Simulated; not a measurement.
# A point defect in GaAs: Ti on a Ga site, part 4 of 4

Aim: make a Ti on a Ga site in a supercell of 32 atoms of GaAs, relax it, in the charges +1, 0, -1, and find its formation energy, moment and surroundings.

DFT LDA, scalar-relativistic, plane waves, PAW.

## (17) Relaxing the defect, charge +1

The start is the relaxed geometry of the nearest charge, nudged a little.

The input, input.yaml:

```yaml
crystal:
  lattice:
    - [-5.6033815714, 5.6033815714, 5.6033815714]
    - [5.6033815714, -5.6033815714, 5.6033815714]
    - [5.6033815714, 5.6033815714, -5.6033815714]
  atoms:
    - { symbol: Ti, position: [0.0006156596, 0.2545499617, 0.7505063594], spin: 2.0 }
    - { symbol: Ga, position: [-0.0005013685, 0.5020264436, 0.4992600555] }
    - { symbol: Ga, position: [-0.0003358596, 0.7506127462, 0.250300073] }
    - { symbol: Ga, position: [0.2514156218, -0.0002279612, 0.750227575] }
    - { symbol: Ga, position: [-0.000472005, -0.0005464739, 0.0019273179] }
    - { symbol: Ga, position: [0.2512902668, 0.2505197931, 0.4993302579] }
    - { symbol: Ga, position: [0.2503169341, 0.5010518085, 0.2523505315] }
    - { symbol: Ga, position: [0.4998003916, 0.7505994625, 0.7504954995] }
    - { symbol: Ga, position: [0.249887574, 0.7521274532, 0.000361839] }
    - { symbol: Ga, position: [0.4967366414, -0.0016673469, 0.4980855449] }
    - { symbol: Ga, position: [0.4997667829, 0.2505830423, 0.2502222409] }
    - { symbol: Ga, position: [0.7488066682, 0.5017144719, 0.750004554] }
    - { symbol: Ga, position: [0.5021290255, 0.5011476764, 0.0008985959] }
    - { symbol: Ga, position: [0.7478904053, 0.7484728718, 0.49856708] }
    - { symbol: Ga, position: [0.7482010484, -0.000849068, 0.2482861055] }
    - { symbol: Ga, position: [0.7486041237, 0.2502882671, 0.0013367363] }
    - { symbol: As, position: [0.746826411, 0.0037629754, 0.5016363769] }
    - { symbol: As, position: [0.7493140724, 0.2504659813, 0.2509111885] }
    - { symbol: As, position: [0.7511867341, 0.5010580262, 0.0006782479] }
    - { symbol: As, position: [-0.0003919304, 0.7514271592, 0.499868041] }
    - { symbol: As, position: [0.7492081962, 0.7511432596, 0.7500571141] }
    - { symbol: As, position: [-0.0003546049, 0.0002143773, 0.2512775657] }
    - { symbol: As, position: [-0.0019745981, 0.2488659101, 0.0028454269] }
    - { symbol: As, position: [0.2501053973, 0.5009658201, 0.5015193404] }
    - { symbol: As, position: [-0.0019512288, 0.4973374569, 0.7480763684] }
    - { symbol: As, position: [0.2479516032, 0.7492332081, 0.2488705173] }
    - { symbol: As, position: [0.2500690027, 0.001581549, 0.0005380685] }
    - { symbol: As, position: [0.5005837107, 0.2502996618, 0.4996108157] }
    - { symbol: As, position: [0.2521851556, 0.2517110489, 0.7498206715] }
    - { symbol: As, position: [0.498784237, 0.4991887829, 0.2492233096] }
    - { symbol: As, position: [0.4988306469, 0.7496286322, -0.0008641926] }
    - { symbol: As, position: [0.5005392755, -0.0001603047, 0.7499210534] }
  host:
    lattice:
      - [0.0, 2.8016907857, 2.8016907857]
      - [2.8016907857, 0.0, 2.8016907857]
      - [2.8016907857, 2.8016907857, 0.0]
    atoms:
      - { symbol: Ga, position: [0.0, 0.0, 0.0] }
      - { symbol: As, position: [0.75, 0.75, 0.75] }
total_charge: 1
basis:
  ecutwfc: 420
  xc_grid: 2
kpoints:
  mp_grid: { grid: [3, 3, 3], shift: [0.0, 0.0, 0.0] }
hamiltonian:
  xc: lda
scf:
  occupations: { method: gaussian, width: 0.02 }
output:
  forces: true
  stress: false
  eigenvalues: true
  populations: true
  charged_corrections:
    defect_position: [0.0, 0.25, 0.75]
    epsilon: [[15.8256, 0.0, 0.0], [0.0, 15.8256, 0.0], [0.0, 0.0, 15.8256]]
  write_density: true
  write_potential: true
  elf: true
  volumetric_format: npy
magnetization:
  spin_polarized: true
relax:
  adjacent_minimum: "off"
  f_tol: 0.025
  max_steps: 45
```

On the command line:

```sh
> dft run input.yaml --threads 4 --pin off --max-ram 8192MiB --backend cpu --events-out ev --progress --plain --runs-dir out
```

Log:

```text
Warning: RAYON_NUM_THREADS=4 ignored (pool sized by the plan → 4); use --threads N
Engine: dft, aarch64-unknown-linux-gnu
Pseudopotentials: kind: paw
Pseudopotential: Ti, paw, valence charge 12, recommended cutoff 420 eV (normal), Ti.paw
Pseudopotential: Ga, paw, valence charge 13, recommended cutoff 420 eV (normal), Ga.paw
Pseudopotential: As, paw, valence charge 15, recommended cutoff 420 eV (normal), As.paw
Functional definition: SPW92
  exchange = slater_x
  correlation = pw_c
Crystal: 32 atoms, lattice volume = 703.737 Å³
Basis set: ecut = 420 eV, 13811 PW (Γ), exchange–correlation on 144×144×144 points (8 copies of the dense FFT grid, shifted against one another)
Bands: 269, of which v1, the nominal top of the filled ones, is band 223 counted from 1 (222 counted from 0)
Symmetry: 1 space group operations
Space group: P1 (ITA 1), of the structure as read, at distance tolerance 8.9e-5 Å
Magnetic group: BNS 1.1 (UNI 1), of the structure as read, at distance tolerance 8.9e-5 Å
k-points: 14 of 27 (time reversal used)
Non-local potential: Ti, projectors of the file, l = 0: 3, l = 1: 2, l = 2: 3, l = 3: 1
Non-local potential: Ga, projectors of the file, l = 0: 2, l = 1: 2, l = 2: 3, l = 3: 1
Non-local potential: As, projectors of the file, l = 0: 2, l = 1: 2, l = 2: 3, l = 3: 1
PAW form: soft (Blöchl's): semilocal exchange-correlation on the pseudo side does not see the compensation charge
PAW frozen core: Ti, regenerated for the run's functional, and the local potential with it (the file was generated under x = pbe(κ = 0.804, μ = 0.2195149727645171), c = pbe(β = 0.06672455060314922))
PAW frozen core: Ga, regenerated for the run's functional, and the local potential with it (the file was generated under x = pbe(κ = 0.804, μ = 0.2195149727645171), c = pbe(β = 0.06672455060314922))
PAW frozen core: As, regenerated for the run's functional, and the local potential with it (the file was generated under x = pbe(κ = 0.804, μ = 0.2195149727645171), c = pbe(β = 0.06672455060314922))
PAW one-centre angular grid: Ti, 590 points (default); XC on 64 Gauss nodes
PAW one-centre angular grid: Ga, 590 points (default); XC on 64 Gauss nodes
PAW one-centre angular grid: As, 590 points (default); XC on 64 Gauss nodes
Initial density: superposition of atomic densities (chi_scale 0.1, normalization cell, long waves kept (reshape's long-wave potential 0.08 eV rms))
Starting moments: Σ|m| = 2 μB on 1 of 32 sites
Initial wavefunctions: pseudopotential atomic-orbital guess
Functional: x = slater, c = lda
SCF iter   1: F=—  HF=-134455.378304 eV  |F-HF|=—  |Δ(HF+E_count)|=         —  Δρ=2.30e-2 (↑1.83e-2 ↓2.30e-2)  dr2=1.92e1  dr2_m=2.31e-1  M=0.663 μB ∫|m|=1.959 μB  β_m=0.30  ethr=3.10e-3  ⟨swp⟩=6.0  Hψ=24476  notcnv=0  defer=107
Mixer restart at iter 1: flushing history
preconditioner: auto → Kerker (q_TF=auto, 2.529 Å⁻¹)  [metal: Δε(μ)=0.006 eV  Ē_g=13.823 eV  σ=0.020 eV  W_gap=0.18  n_scr=200 (ndim 8)  ℏωp=23.3 eV  f_vac=0.000  D(μ)=21.53/eV (n_scr^D=140)]
spin=Collinear: Kerker preconditioning applied to the charge; magnetization (m = ρ↑ − ρ↓) channel mixes plain (no charge-response kernel on spin).
SCF iter   2: F=—  HF=-134454.167812 eV  |F-HF|=—  |Δ(HF+E_count)|=    1.21e0  Δρ=1.81e-2 (↑1.45e-2 ↓1.81e-2)  dr2=1.21e1  dr2_m=2.03e-1  M=0.454 μB ∫|m|=1.874 μB  β_m=0.65  ethr=3.10e-3  ⟨swp⟩=2.0  Hψ=8826  notcnv=0  defer=1045
preconditioner: auto → Resta (q_TF=auto, 2.529 Å⁻¹)  ε∞=3.8  [insulator: Δε(μ)=0.027 eV  Ē_g=13.971 eV  σ=0.020 eV  W_gap=0.54  n_scr=200 (ndim 8)  ℏωp=23.3 eV  f_vac=0.000  D(μ)=10.61/eV (n_scr^D=54)  ε∞_Penn≈3.8]
spin=Collinear: Resta preconditioning applied to the charge; magnetization (m = ρ↑ − ρ↓) channel mixes plain (no charge-response kernel on spin).
SCF iter   3: F=—  HF=-134451.733410 eV  |F-HF|=—  |Δ(HF+E_count)|=    2.43e0  Δρ=6.57e-3 (↑6.57e-3 ↓4.18e-3)  dr2=5.81e-1  dr2_m=7.11e-2  M=0.000 μB ∫|m|=1.071 μB  β_m=0.61  ethr=2.71e-3  ⟨swp⟩=2.5  Hψ=9025  notcnv=0  defer=1128
SCF iter   4: F=—  HF=-134451.751141 eV  |F-HF|=—  |Δ(HF+E_count)|=   1.77e-2  Δρ=3.26e-3 (↑3.26e-3 ↓2.17e-3)  dr2=1.08e-1  dr2_m=3.25e-2  M=0.000 μB ∫|m|=0.791 μB  β_m=0.74  ethr=1.30e-4  ⟨swp⟩=3.0  Hψ=15260  notcnv=0  defer=1114
SCF iter   5: F=—  HF=-134451.916096 eV  |F-HF|=—  |Δ(HF+E_count)|=         —  Δρ=3.47e-3 (↑3.47e-3 ↓2.44e-3)  dr2=2.40e-2  dr2_m=5.36e-2  M=0.000 μB ∫|m|=0.133 μB  β_m=0.74  ethr=2.42e-5  ⟨swp⟩=2.8  Hψ=12903  notcnv=0  defer=1114
Mixer restart at iter 5: flushing history
SCF iter   6: F=—  HF=-134451.904991 eV  |F-HF|=—  |Δ(HF+E_count)|=   1.11e-2  Δρ=1.38e-3 (↑8.16e-4 ↓1.38e-3)  dr2=8.92e-3  dr2_m=6.67e-3  M=0.000 μB ∫|m|=0.058 μB  β_m=0.82  ethr=5.38e-6  ⟨swp⟩=2.8  Hψ=14032  notcnv=0  defer=1114
SCF iter   7: F=—  HF=-134451.904301 eV  |F-HF|=—  |Δ(HF+E_count)|=   6.90e-4  Δρ=6.47e-4 (↑6.47e-4 ↓3.34e-4)  dr2=4.64e-3  dr2_m=6.25e-4  M=0.000 μB ∫|m|=0.021 μB  β_m=0.76  ethr=2.00e-6  ⟨swp⟩=2.3  Hψ=13966  notcnv=0  defer=1114
SCF iter   8: F=—  HF=-134451.902396 eV  |F-HF|=—  |Δ(HF+E_count)|=   1.90e-3  Δρ=8.76e-5 (↑8.76e-5 ↓5.93e-5)  dr2=1.64e-4  dr2_m=8.91e-6  M=0.000 μB ∫|m|=0.005 μB  β_m=0.70  ethr=1.04e-6  ⟨swp⟩=2.0  Hψ=13950  notcnv=0  defer=1114
[... 4 lines left out ...]
WARN: the starting moments were not kept: the SCF closed with an absolute magnetisation of 1.7e-4 μB, where they sum to 2 μB in size (1 site). That is at most 0.1 of that sum. Measured as dr2_m measures the in/out step, that magnetisation stands 2.1e-9 eV from none, at or under the dr2_threshold of 1.6e-5 eV: it is no larger than a step whose dr2_m would equal this threshold. The system may hold no moment; this SCF shows only that its start led to no more than that. To try another start: raise the starting moments (crystal.atoms[].spin, magnetization.per_species, magnetization.initial_magnetization, or on a non-collinear deck that types none of these the spinor_matrix: blocks that start its atoms; where the total moment is fixed, keep their sum and leave initial_magnetization as it is; typed ones take the place of any that the run laid by itself, positive ones on a crystal's lanthanoids without a Hubbard term where scf.initial_density.shell_occupations: [] is typed) or, if the notice of its spin-set hold's release reads "site moments contracting" or "site moments show no strong build", lengthen the hold (scf.mixing.spin_hold: { on: { confirm: 4 } }). Each may lead to a state that holds a moment. A second SCF, from the converged charge density, with the starting moments and any scf.initial_density.shell_occupations laid on it anew, would have followed, and was not run: the deck does not ask for one (magnetization.retry_lost_moments is false, the default). To let it run, set magnetization.retry_lost_moments: true and run the deck again, where that key's refused combinations let it; where memory then withholds it, that run's warning says so.
SCF 1 converged in 12 iterations: F = -134451.902389 eV  dr2 = 1.98e-7
relax step   1: F+E_penalty+E_count = -134451.90238933 eV  Δ(F+E_penalty+E_count) = +0.000e0 eV  max|allowed force component| = 5.966e-1 eV/Å  Δτ_max = 0.0000 Å  (12 SCF iters, dr2 threshold 1.56e-5 eV, accepted)
[... 1 line left out ...]
Starting moments: Σ|m| = 2 μB on 1 of 32 sites; this step starts from the density that it was given
[... 4 lines left out ...]
spin=Collinear: Resta preconditioning applied to the charge; magnetization (m = ρ↑ − ρ↓) channel mixes plain (no charge-response kernel on spin).
[... 5 lines left out ...]
the starting moments were not kept: the SCF closed with an absolute magnetisation of 2.3e-5 μB, where they sum to 2 μB in size (1 site). That is at most 0.1 of that sum. Measured as dr2_m measures the in/out step, that magnetisation stands 6.8e-11 eV from none, at or under the dr2_threshold of 2.2e-5 eV: it is no larger than a step whose dr2_m would equal this threshold.
SCF 2 converged in 6 iterations: F = -134451.956746 eV  dr2 = 3.21e-6
relax step   2: F+E_penalty+E_count = -134451.95674635 eV  Δ(F+E_penalty+E_count) = -5.436e-2 eV  max|allowed force component| = 9.725e-2 eV/Å  Δτ_max = 0.0416 Å  (6 SCF iters, dr2 threshold 2.22e-5 eV, accepted)
[... 2 lines left out ...]
spin=Collinear: Resta preconditioning applied to the charge; magnetization (m = ρ↑ − ρ↓) channel mixes plain (no charge-response kernel on spin).
[... 2 lines left out ...]
```

It took 16 min on 4 threads of Arm Neoverse V2, shared host.

Step by step:

| step | energy from step 1 (eV/cell) | largest force component (eV/Å) |
| --- | --- | --- |
| 1 | 0.0000 | 0.5966 |
| 2 | -0.0544 | 0.0972 |

Step 1 is the start. Time ran out after 2 steps; the run had not converged.

The atom that moved most is As17, by 0.04 Å.

## (18) Charge state -1

The start is the relaxed geometry of the nearest charge, nudged a little.

input.yaml: that of step 17 with these lines changed.

```diff
@@ -46,3 +46,3 @@
       - { symbol: As, position: [0.75, 0.75, 0.75] }
-total_charge: 1
+total_charge: -1
 basis:
```

On the command line:

```sh
> dft run input.yaml --threads 4 --pin off --max-ram 8192MiB --backend cpu --events-out ev --progress --plain --runs-dir out
```

Log:

```text
Warning: RAYON_NUM_THREADS=4 ignored (pool sized by the plan → 4); use --threads N
[... 8 set-up lines as earlier in the session ...]
Crystal: 32 atoms, lattice volume = 703.737 Å³
Basis set: ecut = 420 eV, 13811 PW (Γ), exchange–correlation on 144×144×144 points (8 copies of the dense FFT grid, shifted against one another)
Bands: 270, of which v1, the nominal top of the filled ones, is band 224 counted from 1 (223 counted from 0)
[... 2 set-up lines as earlier in the session ...]
Magnetic group: BNS 1.1 (UNI 1), of the structure as read, at distance tolerance 8.9e-5 Å
k-points: 14 of 27 (time reversal used)
[... 11 set-up lines as earlier in the session ...]
Starting moments: Σ|m| = 2 μB on 1 of 32 sites
[... 2 set-up lines as earlier in the session ...]
SCF iter   1: F=—  HF=-134438.051215 eV  |F-HF|=—  |Δ(HF+E_count)|=         —  Δρ=2.22e-2 (↑2.16e-2 ↓2.22e-2)  dr2=2.44e1  dr2_m=1.38e-1  M=2.000 μB ∫|m|=2.232 μB  β_m=0.30  ethr=3.10e-3  ⟨swp⟩=6.0  Hψ=25915  notcnv=0  defer=80
Mixer restart at iter 1: flushing history
preconditioner: auto → Resta (q_TF=auto, 2.530 Å⁻¹)  ε∞=4.0  [insulator: Δε(μ)=0.349 eV  Ē_g=13.494 eV  σ=0.020 eV  W_gap=1.00  n_scr=200 (ndim 8)  ℏωp=23.4 eV  f_vac=0.000  D(μ)=0.00/eV (n_scr^D=0)  ε∞_Penn≈4.0]
spin=Collinear: Resta preconditioning applied to the charge; magnetization (m = ρ↑ − ρ↓) channel mixes plain (no charge-response kernel on spin).
SCF iter   2: F=—  HF=-134435.786245 eV  |F-HF|=—  |Δ(HF+E_count)|=    2.26e0  Δρ=1.51e-2 (↑1.44e-2 ↓1.51e-2)  dr2=8.48e0  dr2_m=1.07e-1  M=1.955 μB ∫|m|=2.180 μB  β_m=0.49  ethr=3.10e-3  ⟨swp⟩=3.0  Hψ=9020  notcnv=0  defer=1118
SCF iter   3: F=—  HF=-134434.140930 eV  |F-HF|=—  |Δ(HF+E_count)|=    1.65e0  Δρ=5.41e-3 (↑5.41e-3 ↓5.32e-3)  dr2=7.39e-1  dr2_m=2.65e-2  M=1.926 μB ∫|m|=2.132 μB  β_m=0.58  ethr=1.89e-3  ⟨swp⟩=2.0  Hψ=9033  notcnv=0  defer=1112
SCF iter   4: F=—  HF=-134434.021044 eV  |F-HF|=—  |Δ(HF+E_count)|=   1.20e-1  Δρ=1.92e-3 (↑1.92e-3 ↓1.62e-3)  dr2=7.78e-2  dr2_m=4.76e-3  M=1.926 μB ∫|m|=2.099 μB  β_m=0.63  ethr=1.65e-4  ⟨swp⟩=2.3  Hψ=12851  notcnv=0  defer=1105
SCF iter   5: F=—  HF=-134434.029612 eV  |F-HF|=—  |Δ(HF+E_count)|=         —  Δρ=1.38e-3 (↑1.38e-3 ↓6.12e-4)  dr2=1.78e-2  dr2_m=5.01e-3  M=1.895 μB ∫|m|=2.036 μB  β_m=0.63  ethr=1.74e-5  ⟨swp⟩=2.0  Hψ=11663  notcnv=0  defer=1105
Mixer restart at iter 5: flushing history
SCF iter   6: F=—  HF=-134434.028972 eV  |F-HF|=—  |Δ(HF+E_count)|=   6.40e-4  Δρ=3.91e-4 (↑3.36e-4 ↓3.91e-4)  dr2=3.97e-3  dr2_m=5.68e-5  M=1.918 μB ∫|m|=2.056 μB  β_m=0.63  ethr=3.98e-6  ⟨swp⟩=2.0  Hψ=14014  notcnv=0  defer=1105
SCF iter   7: F=—  HF=-134434.029117 eV  |F-HF|=—  |Δ(HF+E_count)|=   1.45e-4  Δρ=2.25e-4 (↑2.25e-4 ↓1.71e-4)  dr2=9.52e-4  dr2_m=1.11e-4  M=1.911 μB ∫|m|=2.047 μB  β_m=0.75  ethr=8.87e-7  ⟨swp⟩=2.0  Hψ=14011  notcnv=0  defer=1105
SCF iter   8: F=—  HF=-134434.029271 eV  |F-HF|=—  |Δ(HF+E_count)|=   1.54e-4  Δρ=5.53e-5 (↑5.53e-5 ↓5.53e-5)  dr2=1.25e-4  dr2_m=9.68e-7  M=1.913 μB ∫|m|=2.048 μB  β_m=0.74  ethr=2.13e-7  ⟨swp⟩=2.0  Hψ=11606  notcnv=0  defer=1105
Error: SIGTERM received: cancelled by the caller after 8 completed SCF iterations
```

Wall time 3.3 min (4 threads of Arm Neoverse V2, shared host).

Time ran out after 0 steps; the run had not converged.

## (19) Formation energy and levels

| charge | E(defect cell) - E(host) (eV) | formation energy (eV) | moment over the host's (μB) | largest move (Å) | neighbours |
| --- | --- | --- | --- | --- | --- |
| 0 | 1257.556 | 0.88 | 1.00 | 0.03 | 4 As at 2.45 Å |

Atoms are taken from and returned to the elements' standard states: Ga -3706.981 eV, Ti -2450.301 eV an atom at this level.

## (20) What came out

What follows sums up all 4 parts. Changes of volume or cell count from the first structure of part 1.

| quantity | value |
| --- | --- |
| relaxed cell (conventional) | a = 5.603 Å, b = 5.603 Å, c = 5.603 Å, α = 90.00°, β = 90.00°, γ = 90.00° |
| space group (0.01 Å) | F-43m (No. 216) |
| volume | 21.99 Å³/atom |
| formation energy (elements from runs with the same settings, not shown) | -0.32 eV/atom |
| host gap | 0.49 eV |
| formation energy, neutral | 0.88 eV |
| moment, neutral | 1.00 μB |
| nearest atoms after relaxation, one image of each, neutral | 4 As at 2.45 Å |
| step 4, run with occupations.method tetrahedron_uncorrected, width left out (against step 3) | 0.0 meV/atom |
| step 6, run with scf.algorithm direct_min (against step 5) | 0.0 meV/atom |
| step 10, run with occupations.method methfessel_paxton, occupations.width 0.1, preconditioner local_kerker (against step 9) | 0.0 meV/atom |

In words: Relaxation lowered the volume by 7.5 %. Against the measured lattice constant a of GaAs, 5.65325 Å (298 K; a printed reference work, textbook), the calculated 5.603 Å is off by -0.9 %. That is the cell relaxed with LDA, without thermal expansion or zero-point motion. The neutral defect costs 0.88 eV against the elements. The neutral defect changes the cell's moment by 1.00 μB. With 32 host sites the defect feels its images, so energies are good to tenths of an eV at best. Other minima may exist. Where the defect's electrons or holes spill into a band, band filling in so small a cell adds more. Some runs ended without the moments they were started with.
